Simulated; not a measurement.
**The Sb-Pd system: small convex hull from a Python script**

A script is to give a small convex hull; the system is the Sb-Pd system.

Program: an electronic-structure code through its Python package. Level of theory: DFT LDA, plane waves, PAW. These are calculated values, not measurements.

**Measured values to compare with.**

A printed reference work (data compilation) reports, for a bulk crystal of SbPd: lattice constant a 4.078 Å; lattice constant c 5.593 Å.

How close the calculation comes is told at the end.

## 1. The structure

SbPd3 Pm-3m: Symmetry: Pm-3m, No. 221, cubic system. The conventional cell has a = 4.027 Å, b = 4.027 Å, c = 4.027 Å, α = 90.00°, β = 90.00°, γ = 90.00°. Sb (site symmetry m-3m) is surrounded by 12 Pd at 2.85 Å. Pd (site symmetry 4/mmm) has 4 Sb at 2.85 Å and 8 Pd at 2.85 Å as nearest neighbours.

SbPd3 Fm-3m: The structure is cubic, space group Fm-3m (No. 225). The conventional cell has a = 6.388 Å, b = 6.388 Å, c = 6.388 Å, α = 90.00°, β = 90.00°, γ = 90.00°. Sb (site symmetry m-3m) is surrounded by 8 Pd at 2.77 Å. Pd (site symmetry -43m) has 4 Pd at 2.77 Å and 4 Sb at 2.77 Å as nearest neighbours. Pd (site symmetry m-3m) is surrounded by 8 Pd at 2.77 Å.

SbPd P6_3/mmc: The structure is hexagonal, space group P6_3/mmc (No. 194). Conventional cell: a = 4.075 Å, b = 4.075 Å, c = 5.591 Å, α = 90.00°, β = 90.00°, γ = 120.00°. Sb (site symmetry -6m2) has 6 Pd at 2.74 Å as nearest neighbours. Pd (site symmetry -3m) has 6 Sb at 2.74 Å and 2 Pd at 2.80 Å as nearest neighbours.

Sb R-3m: It takes space group R-3m (No. 166, trigonal). The conventional cell has a = 4.308 Å, b = 4.308 Å, c = 11.274 Å, α = 90.00°, β = 90.00°, γ = 120.00°. Sb (site symmetry 3m) has 3 Sb at 2.91 Å as nearest neighbours.

Pd Fm-3m: It takes space group Fm-3m (No. 225, cubic). The conventional cell has a = 3.893 Å, b = 3.893 Å, c = 3.893 Å, α = 90.00°, β = 90.00°, γ = 90.00°. Pd (site symmetry m-3m) has 12 Pd at 2.75 Å as nearest neighbours.

Input file sbpd3_sbpd3_pm_3m.extxyz:

```xyz
4
Lattice="4.02651189 0.0 0.0 0.0 4.02651189 0.0 0.0 0.0 4.02651189" Properties=species:S:1:pos:R:3 pbc="T T T"
Sb    0.00000000    0.00000000    0.00000000
Pd    0.00000000    2.01325595    2.01325595
Pd    2.01325595    0.00000000    2.01325595
Pd    2.01325595    2.01325595    0.00000000
```

Input file sbpd3_sbpd3_fm_3m.vasp:

```text
SbPd3
1.0
   0.00000000    3.19387817    3.19387817
   3.19387817    0.00000000    3.19387817
   3.19387817    3.19387817    0.00000000
Sb Pd
1 3
Direct
   0.50000000    0.50000000    0.50000000
   0.75000000    0.75000000    0.75000000
   0.25000000    0.25000000    0.25000000
   0.00000000    0.00000000    0.00000000
```

sbpd3_sbpd_p6_3_mmc.vasp, read by the script:

```text
SbPd
1.0
   4.07530000    0.00000000    0.00000000
  -2.03765000    3.52931333    0.00000000
   0.00000000    0.00000000    5.59100000
Sb Pd
2 2
Direct
   0.33333333    0.66666667    0.25000000
   0.66666667    0.33333333    0.75000000
   0.00000000    0.00000000    0.00000000
   0.00000000    0.00000000    0.50000000
```

The script reads sbpd3_sb.extxyz:

```xyz
2
Lattice="2.1542 1.24372795 3.758 -2.1542 1.24372795 3.758 0.0 -2.4874559 3.758" Properties=species:S:1:pos:R:3 pbc="T T T"
Sb   -0.00000000   -0.00000000    2.63236626
Sb    0.00000000   -0.00000000    8.64163374
```

sbpd3_pd.vasp, read by the script:

```text
Pd
1.0
   0.00000000    1.94650000    1.94650000
   1.94650000    0.00000000    1.94650000
   1.94650000    1.94650000    0.00000000
Pd
1
Direct
   0.00000000    0.00000000    0.00000000
```

## 2. Script

Contents of sbpd3_hull.py:

```python
"""Stability of Sb-Pd compounds against each other, after relaxing cells and atoms."""

from collections import Counter
import logging
import sys
import warnings

import dft
from ase.io import read
import matplotlib.pyplot as plt
import numpy as np

logging.basicConfig(stream=sys.stdout, format="%(levelname)s:%(name)s:%(message)s")
logger = logging.getLogger("run")
logger.setLevel(logging.INFO)


def compute(name, crystal):
    calc = (
        crystal.calculation()
        .functional(dft.Functional.LDA)
        .basis(550)  # a bare number is in eV
        .kpoints(spacing=0.27)
        .occupations("fermi_dirac", width=0.05)
    )
    calc = calc.relax(force_tolerance=0.03, max_steps=40, cell=True)
    return calc.run()


def counts(outcome):
    return Counter(site.symbol for site in outcome.lattice.sites)

def formation_energy(outcome, mu):
    n = counts(outcome)
    return (outcome.report["energy_sigma0_ev"] - sum(k * mu[element] for element, k in n.items())) / sum(n.values())

warnings.simplefilter("ignore", dft.DeckWarning)

phases = {}
sbpd3_pm_3m = dft.Crystal.from_extxyz("sbpd3_sbpd3_pm_3m.extxyz")
phases["SbPd3 Pm-3m"] = sbpd3_pm_3m
atoms = read("sbpd3_sbpd3_fm_3m.vasp", format="vasp")
sbpd3_fm_3m = dft.Crystal.from_ase(atoms)
phases["SbPd3 Fm-3m"] = sbpd3_fm_3m
atoms = read("sbpd3_sbpd_p6_3_mmc.vasp", format="vasp")
sbpd_p6_3_mmc = dft.Crystal.from_ase(atoms)
phases["SbPd P6_3/mmc"] = sbpd_p6_3_mmc
sb = dft.Crystal.from_extxyz("sbpd3_sb.extxyz")
phases["Sb"] = sb
atoms = read("sbpd3_pd.vasp", format="vasp")
pd = dft.Crystal.from_ase(atoms)
phases["Pd"] = pd

done = {name: compute(name, crystal) for name, crystal in phases.items()}

# energy of one atom in its reference phase
references = {"Sb": "Sb", "Pd": "Pd"}
mu = {element: done[name].report["energy_sigma0_ev"] / len(done[name].lattice.sites) for element, name in references.items()}
points = sorted((counts(o)["Pd"] / len(o.lattice.sites), formation_energy(o, mu), name) for name, o in done.items())

# walk in x and drop points that lie above the chord
hull = []
for x, e, _ in points:
    while len(hull) > 1 and (hull[-1][0] - hull[-2][0]) * (e - hull[-2][1]) - (hull[-1][1] - hull[-2][1]) * (x - hull[-2][0]) <= 0:
        hull.pop()
    hull.append((x, e))
rows = [(name, x, e, e - np.interp(x, *zip(*hull))) for x, e, name in points]
logger.info("| phase | x(Pd) | E_form (eV/atom) | above hull (eV/atom) |")
logger.info("| --- | --- | --- | --- |")
for row in rows:
    logger.info(f"| {row[0]} | {row[1]:.3f} | {row[2]:.4f} | {row[3]:.4f} |")
print("on the hull of these phases:", ", ".join(row[0] for row in rows if row[3] < 1e-6))
stable = [row for row in rows if row[3] < 1e-6]
plt.figure(figsize=(4.5, 3.2))
plt.plot([row[1] for row in stable], [row[2] for row in stable], "k-o")
plt.plot([row[1] for row in rows], [row[2] for row in rows], "r.")
plt.xlabel("fraction of Pd")
plt.ylabel("formation energy (eV/atom)")
plt.tight_layout()
plt.savefig("hull.png", dpi=100)
```

## 3. The calls as engine input

The engine receives this input (first run):

```yaml
crystal:
  lattice:
    - [4.02651189, 0.0, 0.0]
    - [0.0, 4.02651189, 0.0]
    - [0.0, 0.0, 4.02651189]
  atoms:
    - { symbol: Sb, position: [0.0, 0.0, 0.0] }
    - { symbol: Pd, position: [0.0, 0.5000000012417696, 0.5000000012417696] }
    - { symbol: Pd, position: [0.5000000012417696, 0.0, 0.5000000012417696] }
    - { symbol: Pd, position: [0.5000000012417696, 0.5000000012417696, 0.0] }
basis:
  ecutwfc: 550.0
kpoints:
  mp_grid:
    kspacing: 0.27
hamiltonian:
  xc: lda
scf:
  occupations:
    method: fermi_dirac
    width: 0.05
relax:
  f_tol: 0.03
  max_steps: 40
  cell: {}
```

## 4. Running it

On the command line:

```bash
> python sbpd3_hull.py
```

What it wrote:

```text
INFO:run:| phase | x(Pd) | E_form (eV/atom) | above hull (eV/atom) |
INFO:run:| --- | --- | --- | --- |
INFO:run:| Sb | 0.000 | 0.0000 | 0.0000 |
INFO:run:| SbPd P6_3/mmc | 0.500 | -0.4644 | 0.0000 |
INFO:run:| SbPd3 Pm-3m | 0.750 | -0.3892 | 0.0000 |
INFO:run:| SbPd3 Fm-3m | 0.750 | -0.3828 | 0.0064 |
INFO:run:| Pd | 1.000 | 0.0000 | 0.0000 |
on the hull of these phases: Sb, SbPd P6_3/mmc, SbPd3 Pm-3m, Pd
```

Run time: 1.7 min. Hardware: 1 thread of Arm Neoverse V1, shared host; peak memory 0.56 GiB.

## 5. The engine's runs

From the records of these 5 runs:

```tsv
run	system	space group at the end	energy (eV/atom)	from the elements (meV/atom)	final volume (Å³/atom)	pressure (GPa)	SCF cycles in all	CPU time (s)
1	SbPd3 (4 atoms)	Pm-3m	-6717.7725	-389.2	15.49	0.01	42	21
2	SbPd3 (4 atoms)	Fm-3m	-6717.7662	-382.8	15.52	0.01	42	21
3	SbPd (4 atoms)	P6_3/mmc	-6590.6637	-464.4	19.67	0.00	38	37
4	Sb (2 atoms)	R-3m	-6335.8312	0.0	29.31	-0.01	33	19
5	Pd (1 atom)	Fm-3m	-6844.5674	0.0	14.18	-0.04	26	4.4
```

Energies are extrapolated to zero smearing width, as in the script. Totals carry meaning only in balanced differences at one level of theory.

## 6. Path of the relaxation of run 1

Step by step:

| step | energy from step 1 (eV/cell) | largest force component (eV/Å) | pressure (GPa) | volume (Å³) |
| --- | --- | --- | --- | --- |
| 1 | 0.0000 | 0.0000 | -8.66 | 65.28 |
| 2 | 0.1892 | 0.0000 | 19.84 | 56.93 |
| 3 | -0.0924 | 0.0000 | -1.62 | 62.49 |
| 4 | -0.0952 | 0.0000 | 0.19 | 61.89 |
| 5 | -0.0952 | 0.0000 | 0.00 | 61.95 |
| 6 | -0.0950 | 0.0000 | 0.01 | 61.95 |

Step 1 is the start. Step 2 was tried and not accepted.

|  | before | after | change |
| --- | --- | --- | --- |
| a (Å) | 4.027 | 3.957 | -1.7 % |
| b (Å) | 4.027 | 3.957 | -1.7 % |
| c (Å) | 4.027 | 3.957 | -1.7 % |
| volume (Å³/atom) | 16.32 | 15.49 | -5.1 % |
| shortest distance (Å) | 2.847 | 2.798 | -1.7 % |
| space group (0.01 Å) | Pm-3m | Pm-3m | same |

The run keeps the 48 symmetry operations of the start, so it could not have lowered the symmetry.

## 7. The relaxation of run 3, step by step

Relaxation path:

```
step  energy from step 1 (eV/cell)  largest force component (eV/Å)  pressure (GPa)  volume (Å³)
   1                        0.0000                          0.0000           -2.71        80.42
   2                        0.0114                          0.0000            4.16        76.37
   3                       -0.0172                          0.0000           -0.29        78.84
   4                       -0.0176                          0.0000            0.04        78.64
   5                       -0.0175                          0.0000            0.04        78.64
   6                       -0.0175                          0.0000            0.00        78.67
   7                       -0.0175                          0.0000            0.00        78.67
```

Step 1 is the start. Step 2 was tried and not accepted.

|  | before | after | change |
| --- | --- | --- | --- |
| a (Å) | 4.075 | 4.062 | -0.3 % |
| b (Å) | 4.075 | 4.062 | -0.3 % |
| c (Å) | 5.591 | 5.504 | -1.5 % |
| volume (Å³/atom) | 20.10 | 19.67 | -2.2 % |
| shortest distance (Å) | 2.737 | 2.719 | -0.6 % |
| space group (0.01 Å) | P6_3/mmc | P6_3/mmc | same |

The run keeps the 24 symmetry operations of the start, so it could not have lowered the symmetry.

## 8. Summary of results

| quantity | value |
| --- | --- |
| on the hull of these phases | Sb, SbPd P6_3/mmc, SbPd3 Pm-3m, Pd |
| runs compared | 5 |
| energy of SbPd3 (run 1) from the elements | -389 meV/atom |
| energy of SbPd3 (run 2) from the elements | -383 meV/atom |
| energy of SbPd (run 3) from the elements | -464 meV/atom |

**Reading.** Among these few phases the hull runs through Sb, SbPd P6_3/mmc, SbPd3 Pm-3m, Pd; other phases, not tried, may lie lower. SbPd lies 464 meV/atom below its elements, the most of the cells tried. The dearest, run 3, took some 8.5 times as long as run 5. In run 1, the volume shrank by 5.1 % over 3 moves, and the space group stayed Pm-3m. A measured lattice constant a of SbPd is 4.078 Å (a printed reference work (data compilation)); the calculated 4.062 Å misses it by -0.4 %. A measured lattice constant c of SbPd is 5.593 Å (a printed reference work (data compilation)); the calculated 5.504 Å misses it by -1.6 %. That is the cell relaxed with LDA, without thermal expansion or zero-point motion. In run 3, the volume shrank by 2.2 % over 3 moves, and the space group stayed P6_3/mmc. What to keep in mind:
- For the metals among these phases the mesh is modest: their energies are good to some meV an atom at best.
- The cells come from databases of deposited and of computed structures, and not all need be stable phases.
- Differences under about 15 meV an atom lie within the error of mesh and functional, so such verdicts may flip; only the cells listed enter the hull.
